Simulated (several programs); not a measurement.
# Many methods on one cell: ZnS (F-43m)

Measured values to be reproduced:
- band gap: 3.72 eV (direct gap; 300 K; a printed reference work on semiconductor band gaps, excitons and lattice parameters)
- volume: 19.78 Å³ an atom (from the lattice constants; cubic lattice parameter; 300 K; a printed reference work on general properties of tetrahedral semiconductors)

ZnS (started from an entry of an open crystallographic database), relaxed with r2SCAN in the unnamed code, was computed with several methods. The symmetry is F-43m (No. 216, cubic); a = 5.388 Å in the conventional setting, 19.55 Å³ an atom. Around Zn lie 4 S at 2.33 Å; around S lie 4 Zn at 2.33 Å. No spin polarisation and no zero-point or thermal motion.

```xyz
2
Lattice="0.0000 2.6941 2.6941 2.6941 0.0000 2.6941 2.6941 2.6941 0.0000" Properties=species:S:1:pos:R:3 pbc="T T T"
Zn    1.3470    1.3470    1.3470
S     0.0000    0.0000    0.0000
```

Gaps and times are for a single point on this cell; volume and bulk modulus come from each method's own relaxation or energy curve at fixed shape. Times are rough, from shared hosts (Arm Neoverse V1). Each method has its own mesh and cell size. A dagger marks a closed or tiny gap in a crystal that DFT finds insulating: a failure of the method or a wrong SCF state. PM6 (MOPAC), PM7 (MOPAC), GFN1-xTB (tblite), GFN2-xTB (tblite) treat a cluster of cells at its zone centre, which samples few k points: where these miss a band edge, the gap comes out too large for that reason alone. Gaps from k meshes are read at a limited set of points (mesh, symmetry points, PBE's band edges), so each method's own least gap may be somewhat smaller. Force fields have no electrons; where one was fitted to this phase, its volume and modulus reflect the fit. xTB and the PM methods were fitted mostly to molecules, and can miss a solid's gap by electronvolts. Minimal bases can be far off for gaps. Times of the plane-wave ladder aren't listed, since it ran on unlike processors and cards. GLLB-SC's gap includes the derivative discontinuity. d marks a direct gap, i an indirect one (no mark: not told apart), a dash a value that wasn't computed or didn't pass its checks.

| method | kind | gap (eV) | own volume (Å³/atom) | bulk modulus (GPa) | atoms computed | processor time |
| --- | --- | --- | --- | --- | --- | --- |
| PBEsol | semilocal | – | 19.21 | – | 2 | – |
| CdTeZnSeHgS0.sw (LAMMPS) | force field | – | 19.75 | – | 2 | – |
| light PBE (260 eV and a coarse mesh) | light plane-wave | 2.22 d | – | – | 2 | 0.76 s |
| non-self-consistent DFTB (CP2K) | tight binding | 1.42 i | – | – | 2 | – |
| PBE | semilocal | 2.15 d | 20.16 | 69 | 2 | – |
| LDA | semilocal | 1.90 d | 18.58 | – | 2 | – |
| GFN1-xTB (tblite) | tight binding | 0.00† | – | – | cluster | – |
| GFN2-xTB (tblite) | tight binding | 1.37 | 20.86 | 48 | cluster | – |
| r2SCAN | semilocal | 2.71 d | 19.55 | 79 | 2 | – |
| PBE/SZV (CP2K) | small basis | 2.16 d | 19.60 | 98 | 2 | – |
| PBE/single zeta (GPAW) | small basis | 2.03 d | – | – | 2 | – |
| GLLB-SC (GPAW) | model potential | 3.65 | – | – | 2 | – |
| PM7 (MOPAC) | semi-empirical | 2.45 | – | – | cluster | – |
| PBE/DZVP (CP2K) | small basis | 2.13 d | 20.26 | 70 | 2 | – |
| PM6 (MOPAC) | semi-empirical | 2.83 | – | – | cluster | – |
| LC-ωPBE | hybrid | 8.28 d | – | – | 2 | – |
| PBE0 | hybrid | 4.04 d | – | – | 2 | – |
| HSE06 | hybrid | 3.38 d | 19.96 | – | 2 | – |
| DDH-PBE0 | hybrid | 3.41 d | – | – | 2 | – |
| Hartree-Fock | exact exchange | 10.28 d | – | – | 2 | – |

Against HSE06 (3.38 eV) and with closed or daggered gaps left aside, the nearest gap at the points sampled is that of DDH-PBE0 (+0.03 eV) and the farthest that of Hartree-Fock (+6.90 eV). HSE06 is only a yardstick of convenience, and nearness to it can be luck.

Volumes against r2SCAN's: PBEsol -1.7 %, CdTeZnSeHgS0.sw (LAMMPS) +1.0 %, PBE +3.1 %, LDA -5.0 %, GFN2-xTB (tblite) +6.7 %, PBE/SZV (CP2K) +0.2 %, PBE/DZVP (CP2K) +3.6 %, HSE06 +2.1 %.

Runs without a result: non-self-consistent DFTB (CP2K) (relaxation).

Comparison with experiment:
- Band gap, measured 3.72 eV: light PBE (260 eV and a coarse mesh) -1.50 eV, non-self-consistent DFTB (CP2K) -2.30 eV, PBE -1.57 eV, LDA -1.82 eV, GFN1-xTB (tblite) -3.72 eV, GFN2-xTB (tblite) -2.35 eV, r2SCAN -1.01 eV, PBE/SZV (CP2K) -1.56 eV, PBE/single zeta (GPAW) -1.69 eV, GLLB-SC (GPAW) -0.07 eV, PM7 (MOPAC) -1.27 eV, PBE/DZVP (CP2K) -1.59 eV, PM6 (MOPAC) -0.89 eV, LC-ωPBE +4.56 eV, PBE0 +0.32 eV, HSE06 -0.34 eV, DDH-PBE0 -0.31 eV, Hartree-Fock +6.56 eV.
- Volume, measured 19.78 Å³ an atom: PBEsol -2.9 %, CdTeZnSeHgS0.sw (LAMMPS) -0.2 %, PBE +1.9 %, LDA -6.1 %, GFN2-xTB (tblite) +5.5 %, r2SCAN -1.2 %, PBE/SZV (CP2K) -0.9 %, PBE/DZVP (CP2K) +2.4 %, HSE06 +0.9 %.
The calculations are for a static lattice; samples hold vibrations, temperature and, in optical gaps, excitons. A measured value is shown where most reports agree with it, and only for the quantities listed.
